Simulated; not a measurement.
# Sn: response properties, part 2 of 3

The task, for Sn: find the equilibrium cell, relax to small forces and stress, get the zone-centre modes and get the elastic tensor.

DFT LDA, scalar-relativistic, plane waves, PAW. The steps go on from the part before.

**4. Relaxing to 0.001 eV/Å, with the smearing for a metal**

Response runs need a geometry at rest under their own mesh and occupations; hence this stricter relaxation.

Contents of input.yaml:

```yaml
crystal:
  lattice:
    - [0.0, 3.2369783897, 3.2369783897]
    - [3.2369783897, 0.0, 3.2369783897]
    - [3.2369783897, 3.2369783897, 0.0]
  atoms:
    - { symbol: Sn, position: [0.0, 0.0, 0.0] }
    - { symbol: Sn, position: [0.25, 0.25, 0.25] }
basis:
  ecutwfc: 420
kpoints:
  mp_grid: { grid: [12, 12, 12] }
hamiltonian:
  xc: lda
scf:
  occupations: { method: fermi_dirac, width: 0.15 }
output:
  forces: true
  stress: true
  eigenvalues: true
relax:
  adjacent_minimum: "off"
  f_tol: 0.001
  max_steps: 60
  cell: { stress_tol: 0.01 }
```

Started as:

```sh
$ dft run input.yaml --threads 2 --pin off --max-ram 5120MiB --backend cpu --events-out ev --progress --plain --runs-dir out
```

What it wrote:

```text
Warning: RAYON_NUM_THREADS=2 ignored (pool sized by the plan → 2); use --threads N
Engine: dft, x86_64-unknown-linux-gnu
Pseudopotentials: kind: paw
Pseudopotential: Sn, paw, valence charge 14, recommended cutoff 420 eV (normal), Sn.paw
Functional definition: SPW92
  exchange = slater_x
  correlation = pw_c
Crystal: 2 atoms, lattice volume = 67.834 Å³
Basis set: ecut = 420 eV, 1363 PW (Γ)
Bands: 18, of which v1, the nominal top of the filled ones, is band 14 counted from 1 (13 counted from 0)
Symmetry: 48 space group operations
Space group: Fd-3m (ITA 227), of the structure as read, at distance tolerance 4.1e-5 Å
k-points: 72 of 1728
Non-local potential: Sn, projectors of the file, l = 0: 2, l = 1: 2, l = 2: 2, l = 3: 2
PAW form: soft (Blöchl's): semilocal exchange-correlation on the pseudo side does not see the compensation charge
PAW frozen core: Sn, regenerated for the run's functional, and the local potential with it (the file was generated under x = pbe(κ = 0.804, μ = 0.2195149727645171), c = pbe(β = 0.06672455060314922))
PAW one-centre angular grid: Sn, 590 points (default); XC on 64 Gauss nodes
Initial density: superposition of atomic densities (neutral atoms: chi_scale 0, normalization atom), corrected by the library's trained network
Initial wavefunctions: pseudopotential atomic-orbital guess
Functional: x = slater, c = lda
SCF iter   1: F=—  HF=-11759.040303 eV  |F-HF|=—  |Δ(HF+E_count)|=         —  Δρ=6.26e-3  dr2=1.16e-2  ethr=1.77e-3  ⟨swp⟩=5.5  Hψ=6719  notcnv=0
preconditioner: auto → Kerker (q_TF=auto, 2.354 Å⁻¹)  [metal: Δε(μ)=0.126 eV  Ē_g=20.008 eV  σ=0.150 eV  W_gap=0.21  n_scr=14 (ndim 8)  ℏωp=23.9 eV  f_vac=0.092  D(μ)=0.18/eV (n_scr^D=0)]
SCF iter   2: F=—  HF=-11759.036316 eV  |F-HF|=—  |Δ(HF+E_count)|=   3.99e-3  Δρ=2.83e-3  dr2=2.40e-3  ethr=4.16e-5  ⟨swp⟩=2.5  Hψ=2866  notcnv=0
SCF iter   3: F=—  HF=-11759.035891 eV  |F-HF|=—  |Δ(HF+E_count)|=   4.26e-4  Δρ=5.68e-4  dr2=1.79e-4  ethr=8.58e-6  ⟨swp⟩=2.9  Hψ=2327  notcnv=0
SCF iter   4: F=—  HF=-11759.035933 eV  |F-HF|=—  |Δ(HF+E_count)|=   4.23e-5  Δρ=1.31e-4  dr2=2.78e-5  ethr=6.39e-7  ⟨swp⟩=1.1  Hψ=1300  notcnv=0
SCF iter   5: F=—  HF=-11759.035938 eV  |F-HF|=—  |Δ(HF+E_count)|=   5.19e-6  Δρ=3.59e-5  dr2=1.84e-6  ethr=9.92e-8  ⟨swp⟩=2.0  Hψ=1588  notcnv=0
SCF iter   6: F=-11759.035938 eV  HF=-11759.035938 eV  |F-HF|=5.57e-8  |Δ(HF+E_count)|=   1.52e-8  Δρ=8.99e-6  dr2=7.91e-8  ethr=3.57e-10  ⟨swp⟩=4.2  Hψ=5514  notcnv=0
SCF 1 converged in 6 iterations: F = -11759.035938 eV  dr2 = 7.91e-8
relax step   1: F+E_penalty+E_count = -11759.03593827 eV  Δ(F+E_penalty+E_count) = +0.000e0 eV  max|allowed force component| = 9.252e-18 eV/Å  Δτ_max = 0.0000 Å  P = +0.047 GPa  Ω = 67.834 Å³  (6 SCF iters, dr2 threshold 1.00e-7 eV, accepted)
Crystal: 2 atoms, lattice volume = 67.949 Å³
Initial density: handed on by an earlier stage of this run
Initial wavefunctions: those handed on with the density
iter 1 solved again at ethr=2.52e-8 eV; its pass at ethr=3.10e-3 eV (dr2=7.07e-6 eV) is discarded
SCF iter   1: F=—  HF=-11759.035929 eV  |F-HF|=—  |Δ(HF+E_count)|=         —  Δρ=5.56e-5  dr2=2.69e-6  ethr=2.52e-8  ⟨swp⟩=3.0  Hψ=7768  notcnv=0
preconditioner: auto → Kerker (q_TF=auto, 2.354 Å⁻¹)  [metal: Δε(μ)=0.117 eV  Ē_g=20.076 eV  σ=0.150 eV  W_gap=0.19  n_scr=14 (ndim 8)  ℏωp=23.8 eV  f_vac=0.083  D(μ)=0.18/eV (n_scr^D=0)]
SCF iter   2: F=—  HF=-11759.035928 eV  |F-HF|=—  |Δ(HF+E_count)|=   9.34e-7  Δρ=3.70e-5  dr2=1.49e-6  ethr=9.62e-9  ⟨swp⟩=1.0  Hψ=1296  notcnv=0
SCF iter   3: F=—  HF=-11759.035928 eV  |F-HF|=—  |Δ(HF+E_count)|=   2.72e-7  Δρ=9.18e-6  dr2=1.03e-7  ethr=5.32e-9  ⟨swp⟩=1.9  Hψ=1446  notcnv=0
SCF iter   4: F=—  HF=-11759.035928 eV  |F-HF|=—  |Δ(HF+E_count)|=   9.06e-9  Δρ=3.53e-6  dr2=1.38e-8  ethr=3.66e-10  ⟨swp⟩=2.8  Hψ=2213  notcnv=0
SCF iter   5: F=-11759.035928 eV  HF=-11759.035928 eV  |F-HF|=2.84e-10  |Δ(HF+E_count)|=  1.13e-10  Δρ=6.74e-7  dr2=2.61e-10  ethr=2.01e-11  ⟨swp⟩=5.7  Hψ=5646  notcnv=0
SCF 2 converged in 5 iterations: F = -11759.035928 eV  dr2 = 2.61e-10
relax step   2: F+E_penalty+E_count = -11759.03592814 eV  Δ(F+E_penalty+E_count) = +1.013e-5 eV  max|allowed force component| = 1.270e-17 eV/Å  Δτ_max = 0.0000 Å  P = -0.027 GPa  Ω = 67.949 Å³  energy of the carried Pulay correction = -1.725e-5 eV  (5 SCF iters, dr2 threshold 5.64e-9 eV, accepted)
Crystal: 2 atoms, lattice volume = 67.907 Å³
iter 1 solved again at ethr=2.84e-9 eV; its pass at ethr=3.10e-3 eV (dr2=7.96e-7 eV) is discarded
SCF iter   1: F=—  HF=-11759.035938 eV  |F-HF|=—  |Δ(HF+E_count)|=         —  Δρ=2.07e-5  dr2=3.32e-7  ethr=2.84e-9  ⟨swp⟩=3.0  Hψ=7801  notcnv=0
preconditioner: auto → Kerker (q_TF=auto, 2.354 Å⁻¹)  [metal: Δε(μ)=0.119 eV  Ē_g=20.079 eV  σ=0.150 eV  W_gap=0.19  n_scr=14 (ndim 8)  ℏωp=23.8 eV  f_vac=0.083  D(μ)=0.18/eV (n_scr^D=0)]
SCF iter   2: F=—  HF=-11759.035938 eV  |F-HF|=—  |Δ(HF+E_count)|=   3.15e-8  Δρ=1.37e-5  dr2=1.73e-7  ethr=1.19e-9  ⟨swp⟩=1.0  Hψ=1296  notcnv=0
SCF iter   3: F=—  HF=-11759.035938 eV  |F-HF|=—  |Δ(HF+E_count)|=   2.95e-8  Δρ=3.08e-6  dr2=1.47e-8  ethr=6.19e-10  ⟨swp⟩=1.1  Hψ=1305  notcnv=0
SCF iter   4: F=—  HF=-11759.035938 eV  |F-HF|=—  |Δ(HF+E_count)|=  1.13e-10  Δρ=1.51e-6  dr2=2.88e-9  ethr=5.26e-11  ⟨swp⟩=2.6  Hψ=2103  notcnv=0
SCF iter   5: F=-11759.035938 eV  HF=-11759.035938 eV  |F-HF|=3.09e-11  |Δ(HF+E_count)|=  1.78e-10  Δρ=1.90e-7  dr2=2.28e-11  ethr=6.74e-12  ⟨swp⟩=4.9  Hψ=4079  notcnv=0
SCF 3 converged in 5 iterations: F = -11759.035938 eV  dr2 = 2.28e-11
relax step   3: F+E_penalty+E_count = -11759.03593807 eV  Δ(F+E_penalty+E_count) = -9.929e-6 eV  max|allowed force component| = 6.476e-17 eV/Å  Δτ_max = 0.0000 Å  P = -0.000 GPa  Ω = 67.907 Å³  energy of the carried Pulay correction = -1.092e-5 eV  (5 SCF iters, dr2 threshold 1.89e-9 eV, accepted)
Initial wavefunctions: pseudopotential atomic-orbital guess (no wavefunctions were taken with the density)
iter 1 solved again at ethr=2.16e-7 eV; its pass at ethr=3.10e-3 eV (dr2=6.05e-5 eV) is discarded
SCF iter   1: F=—  HF=-11759.035949 eV  |F-HF|=—  |Δ(HF+E_count)|=         —  Δρ=1.16e-6  dr2=3.69e-10  ethr=2.16e-7  ⟨swp⟩=2.8  Hψ=9754  notcnv=0
eigensolver tolerance schedule: the retry pair's looser diagonalisation over-reported the residual by 164096.77 of it (diagonalisation noise at an unbounded share of the residual, at the tolerance the schedule requests for it); recorded, not acted on — ethr = c·dr2/N_el stays at c = 1.0e-1
SCF iter   2: F=—  HF=-11759.035950 eV  |F-HF|=—  |Δ(HF+E_count)|=   8.25e-7  Δρ=6.19e-7  dr2=1.27e-10  ethr=1.32e-12  ⟨swp⟩=4.2  Hψ=3679  notcnv=0
SCF iter   3: F=—  HF=-11759.035950 eV  |F-HF|=—  |Δ(HF+E_count)|=  2.18e-11  Δρ=3.98e-7  dr2=4.78e-11  ethr=4.53e-13 (applied; sched 1.00e-12)  ⟨swp⟩=2.0  Hψ=2248  notcnv=0
SCF iter   4: F=—  HF=-11759.035950 eV  |F-HF|=—  |Δ(HF+E_count)|=  1.64e-11  Δρ=8.88e-8  dr2=3.33e-12  ethr=1.71e-13 (applied; sched 1.00e-12)  ⟨swp⟩=2.0  Hψ=2309  notcnv=0
SCF iter   5: F=-11759.035950 eV  HF=-11759.035950 eV  |F-HF|=5.46e-12  |Δ(HF+E_count)|=  5.46e-12  Δρ=3.53e-8  dr2=7.30e-13  ethr=1.00e-12  ⟨swp⟩=5.8  Hψ=5767  notcnv=0
SCF 4 converged in 5 iterations: F = -11759.035950 eV  dr2 = 7.30e-13
relax step   4: F+E_penalty+E_count = -11759.03595006 eV  Δ(F+E_penalty+E_count) = -1.199e-5 eV  max|allowed force component| = 4.163e-17 eV/Å  Δτ_max = 0.0000 Å  P = -0.000 GPa  Ω = 67.907 Å³  stress off target by 7.52e-5 GPa  SCF on the basis re-selected at this cell (its energy is not comparable with the rows above)  (5 SCF iters)
basis re-selected at this cell: Δ(F+E_penalty+E_count) = -1.199e-5 eV, ΔP = -0.000 GPa vs the last step (what re-selecting the basis moved, of the pressure what is left beyond the Pulay correction that the steps carried, after the strain that the cell walked since its last selection, with what the two solves' SCF thresholds leave and, on support functions, any second-order correction that the steps lacked; it is no measure of the basis error at this ecutwfc). This SCF's stress stands 7.52e-5 GPa from its target on what of the cell is left free (relax.cell.stress_tol is 1.00e-2 GPa) and its largest allowed force component is 4.16e-17 eV/Å (relax.f_tol is 1.00e-3 eV/Å): within both
SCF converged after 5 iterations
Free energy (F): -11759.035950 eV
Harris-Foulkes:  -11759.035950 eV  (|F-HF|=5.46e-12)
Internal energy: -11759.020861 eV  (E = F + TS)
E sigma→0 (E₀):  -11759.028406 eV
Entropy (-TS):   -0.015089 eV (-7.544 meV/atom)
Fermi energy:    7.603560 eV
--- Per-component energies (eV) ---
  E_band       = -254.088528
  E_kinetic    = 377.327393
  E_local      = -2304.352583  (includes V_loc(G=0)·N_el)
  E_nonlocal   = -55.331579
  E_hartree    = 1319.800516
  E_xc         = -757.290803
  E_vxc        = -196.478748  (∫ρ·V_xc dr)
  E_paw        = -7992.475981  (= ΣΔE_a)
  E_vpaw       = -714.854053  (= ΣTr[D̂ρ^β])
  E_aug_tail   = -0.000001  (compensation charges beyond the density's cutoff)
  E_ewald      = -2347.547620
  E_core_change = 0.849796  (= ΣΔE_core)
  E_smearing   = -0.015089  (= −TS)
  E_closure    = 0.000000  (closes the sum)
  Σ components = -11759.035950   (vs F -11759.035950, Δ=0.00e0)
--- Forces (eV/Å), atoms counted from 1 ---
  atom   1  Sn    -0.00000000     0.00000000    -0.00000000
  atom   2  Sn     0.00000000    -0.00000000     0.00000000
  max |Σ_I F_I| component: 2.78e-17 eV/Å
--- Stress (GPa, compression-positive) ---
       -0.000075      -0.000000      -0.000000
        0.000000      -0.000075      -0.000000
       -0.000000       0.000000      -0.000075
  P = ⅓ Tr σ = -0.0001 GPa (-0.001 kbar)
--- Band table (eV; the first three rows and the last of 72) ---
  k-point 0: bands = ["-14.0435", "-14.0435", "-14.0435", "-13.9810", "-13.9810", "-13.6640", "-13.6640", "-13.6640", "-13.6536", "-13.6536", "-3.1340", "6.7630", "7.6611", "7.6611", "7.6611", "9.7270", "9.7270", "9.7270"]
  k-point 1: bands = ["-14.0492", "-14.0492", "-14.0418", "-13.9732", "-13.9732", "-13.6775", "-13.6775", "-13.6663", "-13.6414", "-13.6414", "-3.0662", "5.9294", "7.5184", "7.5184", "8.0324", "9.9092", "9.9092", "10.0086"]
  k-point 2: bands = ["-14.0600", "-14.0600", "-14.0369", "-13.9568", "-13.9568", "-13.6944", "-13.6944", "-13.6725", "-13.6279", "-13.6279", "-2.8660", "4.6844", "7.2143", "7.2143", "8.0439", "10.2942", "10.2942", "10.8741"]
  k-point 71: bands = ["-14.1140", "-14.1140", "-13.8983", "-13.8983", "-13.8249", "-13.8249", "-13.7799", "-13.7799", "-13.5674", "-13.5674", "0.0303", "0.0303", "4.5041", "4.5041", "10.9516", "10.9516", "11.5762", "11.5762"]
--- Relaxed structure (3 steps of the walk, 3 accepted, 1 SCFs on fresh bases) ---
  F+E_penalty+E_count = -11759.03595006 eV   max|allowed force component| = 4.163e-17 eV/Å   (the final SCF, on the basis selected at the relaxed cell)
  cell:  # Å, volume = 67.9067 Å³
    - [-1.0827665569903128e-34, 3.23812909334237, 3.23812909334237]
    - [3.23812909334237, 3.8215290246716924e-34, 3.23812909334237]
    - [3.23812909334237, 3.23812909334237, 5.732293537007537e-35]
  atoms:
    - { symbol: Sn, position: [-1.3286285790147224e-35, -1.5881566104840706e-36, -3.486197437647958e-37] }
    - { symbol: Sn, position: [0.25, 0.25, 0.25] }
```

Run time: 9.1 s. Hardware: 2 threads of Intel Xeon at 2.70GHz, shared host; peak memory 0.41 GiB.

The steps of the relaxation:

```csv
step,E - E(step 1) (eV/cell),largest force component (eV/Å),pressure (GPa),volume (Å³)
1,0.0000,0.0000,0.05,67.83
2,0.0000,0.0000,-0.03,67.95
3,0.0000,0.0000,0.00,67.91
4,0.0000,0.0000,0.00,67.91
```

Step 1 is the start. Step 4 repeats the geometry before it on a plane-wave basis chosen anew for that cell, so its energy need not be comparable with the rows above.

Lengths and angles in the start's conventional setting:

|  | before | after | change |
| --- | --- | --- | --- |
| a (Å) | 6.474 | 6.476 | 0.0 % |
| b (Å) | 6.474 | 6.476 | 0.0 % |
| c (Å) | 6.474 | 6.476 | 0.0 % |
| volume (Å³/atom) | 33.92 | 33.95 | +0.1 % |
| shortest distance (Å) | 2.803 | 2.804 | 0.0 % |
| space group (0.01 Å) | Fd-3m | Fd-3m | same |

Forces and stress were held to the start's 48 operations: a distortion of lower symmetry was not tested.

**5. Phonons at the zone centre**

Contents of input.yaml:

```yaml
crystal:
  lattice:
    - [0.0, 3.2381290933, 3.2381290933]
    - [3.2381290933, 0.0, 3.2381290933]
    - [3.2381290933, 3.2381290933, 0.0]
  atoms:
    - { symbol: Sn, position: [0.0, 0.0, 0.0] }
    - { symbol: Sn, position: [0.25, 0.25, 0.25] }
basis:
  ecutwfc: 420
kpoints:
  mp_grid: { grid: [12, 12, 12] }
hamiltonian:
  xc: lda
scf:
  occupations: { method: fermi_dirac, width: 0.15 }
output:
  eigenvalues: true
phonons:
  method: dfpt
  eigenvectors: true
```

Started as:

```sh
$ dft run input.yaml --threads 2 --pin off --max-ram 5120MiB --backend cpu --events-out ev --progress --plain --runs-dir out
```

What it wrote:

```text
Warning: RAYON_NUM_THREADS=2 ignored (pool sized by the plan → 2); use --threads N
zone centre: on kpoints.mp_grid the ground state, and the responses unless they are solved on pairs of k-points, stand on 163 of the mesh's 1728 k-points, reduced under 8 symmetry operations, with k and −k counted as one. Each operation leaves every solved displacement unchanged or reverses it
Engine: dft, x86_64-unknown-linux-gnu
Pseudopotentials: kind: paw
Pseudopotential: Sn, paw, valence charge 14, recommended cutoff 420 eV (normal), Sn.paw
Functional definition: SPW92
  exchange = slater_x
  correlation = pw_c
Crystal: 2 atoms, lattice volume = 67.907 Å³
Basis set: ecut = 420 eV, 1363 PW (Γ), exchange–correlation on 64×64×64 points (8 copies of the dense FFT grid, shifted against one another)
Bands: 18, of which v1, the nominal top of the filled ones, is band 14 counted from 1 (13 counted from 0)
Symmetry: 48 space group operations
k-points: 163 of 1728 (irreducible under 8 space group operations, time reversal used)
Non-local potential: Sn, projectors of the file, l = 0: 2, l = 1: 2, l = 2: 2, l = 3: 2
PAW form: soft (Blöchl's): semilocal exchange-correlation on the pseudo side does not see the compensation charge
PAW frozen core: Sn, regenerated for the run's functional, and the local potential with it (the file was generated under x = pbe(κ = 0.804, μ = 0.2195149727645171), c = pbe(β = 0.06672455060314922))
PAW one-centre angular grid: Sn, 590 points (default); XC on 64 Gauss nodes
Initial density: superposition of atomic densities (neutral atoms: chi_scale 0, normalization atom), corrected by the library's trained network
Initial wavefunctions: pseudopotential atomic-orbital guess
Functional: x = slater, c = lda
SCF iter   1: F=—  HF=-11759.040303 eV  |F-HF|=—  |Δ(HF+E_count)|=         —  Δρ=6.25e-3  dr2=1.16e-2  ethr=1.77e-3  ⟨swp⟩=5.5  Hψ=15084  notcnv=0
preconditioner: auto → Kerker (q_TF=auto, 2.354 Å⁻¹)  [metal: Δε(μ)=0.124 eV  Ē_g=20.004 eV  σ=0.150 eV  W_gap=0.20  n_scr=14 (ndim 8)  ℏωp=23.8 eV  f_vac=0.092  D(μ)=0.18/eV (n_scr^D=0)]
SCF iter   2: F=—  HF=-11759.036331 eV  |F-HF|=—  |Δ(HF+E_count)|=   3.97e-3  Δρ=2.84e-3  dr2=2.42e-3  ethr=4.15e-5  ⟨swp⟩=2.6  Hψ=6485  notcnv=0
SCF iter   3: F=—  HF=-11759.035901 eV  |F-HF|=—  |Δ(HF+E_count)|=   4.30e-4  Δρ=5.62e-4  dr2=1.78e-4  ethr=8.64e-6  ⟨swp⟩=3.0  Hψ=5242  notcnv=0
SCF iter   4: F=—  HF=-11759.035943 eV  |F-HF|=—  |Δ(HF+E_count)|=   4.22e-5  Δρ=1.31e-4  dr2=2.82e-5  ethr=6.37e-7  ⟨swp⟩=1.0  Hψ=2938  notcnv=0
SCF iter   5: F=—  HF=-11759.035948 eV  |F-HF|=—  |Δ(HF+E_count)|=   5.25e-6  Δρ=3.72e-5  dr2=1.89e-6  ethr=1.01e-7  ⟨swp⟩=2.0  Hψ=3591  notcnv=0
SCF iter   6: F=—  HF=-11759.035950 eV  |F-HF|=—  |Δ(HF+E_count)|=   1.54e-6  Δρ=9.76e-6  dr2=8.64e-8  ethr=6.75e-9  ⟨swp⟩=2.0  Hψ=3624  notcnv=0
SCF iter   7: F=—  HF=-11759.035950 eV  |F-HF|=—  |Δ(HF+E_count)|=   3.35e-8  Δρ=1.71e-6  dr2=9.92e-10  ethr=3.09e-10  ⟨swp⟩=2.0  Hψ=5231  notcnv=0
SCF iter   8: F=—  HF=-11759.035950 eV  |F-HF|=—  |Δ(HF+E_count)|=  1.44e-10  Δρ=2.55e-7  dr2=4.47e-11  ethr=3.54e-12  ⟨swp⟩=2.0  Hψ=5322  notcnv=0
SCF iter   9: F=-11759.035950 eV  HF=-11759.035950 eV  |F-HF|=0.00e0  |Δ(HF+E_count)|=  5.09e-11  Δρ=3.55e-8  dr2=7.29e-13  ethr=1.00e-12  ⟨swp⟩=6.3  Hψ=13209  notcnv=0
SCF 1 converged in 9 iterations: F = -11759.035950 eV  dr2 = 7.29e-13
DFPT response loops at Γ: preconditioner auto → Kerker (q_TF=auto, 2.354 Å⁻¹) (partly filled bands, converged f_vac=0.083); β = 1.00, the filter's whole step (`scf.mixing.beta` (0.50) is not read by the response loops under this deck's `scf.mixing.preconditioner`; to damp them name `kerker` or `kerker_dos`, under which they read `scf.mixing.beta`, and type it under 1.00, their step now; both keys bind the ground state too); Broyden in place of MSR1
SCF converged after 9 iterations
Free energy (F): -11759.035950 eV
Harris-Foulkes:  -11759.035950 eV  (|F-HF|=0.00e0)
Internal energy: -11759.020861 eV  (E = F + TS)
E sigma→0 (E₀):  -11759.028406 eV
Entropy (-TS):   -0.015089 eV (-7.544 meV/atom)
Fermi energy:    7.603560 eV
--- Per-component energies (eV) ---
  E_band       = -254.088542
  E_kinetic    = 377.327383
  E_local      = -2304.352599  (includes V_loc(G=0)·N_el)
  E_nonlocal   = -55.331571
  E_hartree    = 1319.800539
  E_xc         = -757.290800
  E_vxc        = -196.478744  (∫ρ·V_xc dr)
  E_paw        = -7992.475989  (= ΣΔE_a)
  E_vpaw       = -714.854069  (= ΣTr[D̂ρ^β])
  E_aug_tail   = -0.000001  (compensation charges beyond the density's cutoff)
  E_ewald      = -2347.547620
  E_core_change = 0.849796  (= ΣΔE_core)
  E_smearing   = -0.015089  (= −TS)
  E_closure    = 0.000000  (closes the sum)
  Σ components = -11759.035950   (vs F -11759.035950, Δ=0.00e0)
--- Band table (eV; the first three rows and the last of 163) ---
  k-point 0: bands = ["-14.0435", "-14.0435", "-14.0435", "-13.9810", "-13.9810", "-13.6640", "-13.6640", "-13.6640", "-13.6536", "-13.6536", "-3.1340", "6.7630", "7.6611", "7.6611", "7.6611", "9.7270", "9.7270", "9.7270"]
  k-point 1: bands = ["-14.0492", "-14.0492", "-14.0418", "-13.9732", "-13.9732", "-13.6775", "-13.6775", "-13.6663", "-13.6414", "-13.6414", "-3.0662", "5.9294", "7.5184", "7.5184", "8.0324", "9.9092", "9.9092", "10.0086"]
  k-point 2: bands = ["-14.0600", "-14.0600", "-14.0369", "-13.9568", "-13.9568", "-13.6944", "-13.6944", "-13.6725", "-13.6279", "-13.6279", "-2.8660", "4.6844", "7.2143", "7.2143", "8.0439", "10.2942", "10.2942", "10.8741"]
  k-point 162: bands = ["-14.1140", "-14.1140", "-13.8983", "-13.8983", "-13.8249", "-13.8249", "-13.7799", "-13.7799", "-13.5674", "-13.5674", "0.0303", "0.0303", "4.5041", "4.5041", "10.9516", "10.9516", "11.5762", "11.5762"]
--- Phonons (Γ-DFPT): 1 representative perturbation + reference, on 163 of 1728 k-points (Σ response iterations 3) ---
  k mesh reduced under 8 symmetry operations, with k and −k counted as one. Each operation leaves every solved displacement unchanged or reverses it
  ASR residual: 3.332e-5 → 0.000e0 eV/Å²; symmetrization residual: 2.060e-12 eV/Å²
  ASR residual per site (eV/Å²): 3.33e-5 3.33e-5
  Γ frequencies (cm⁻¹): 0.00 0.00 0.00 186.21 186.21 186.21
  non-analytic LO–TO correction: not included (Born effective charges unavailable; polar crystals: no LO–TO splitting at Γ)
```

It took 20 s on 2 threads of Intel Xeon at 2.70GHz, shared host; peak memory 0.89 GiB.

Optical levels at the zone centre, without the three acoustic modes (i: imaginary):

```tsv
cm⁻¹	modes
186	3
```

Displacements in the lowest optical mode (186 cm⁻¹), eigenvector over the root of the mass, scaled so that the longest move is 1. It is one member of a degenerate level, so its direction within the level is arbitrary.

```tsv
atom	x	y	z
Sn1	0.00	0.00	1.00
Sn2	0.00	0.00	-1.00
```

(Part 2 of 3 ends here.)
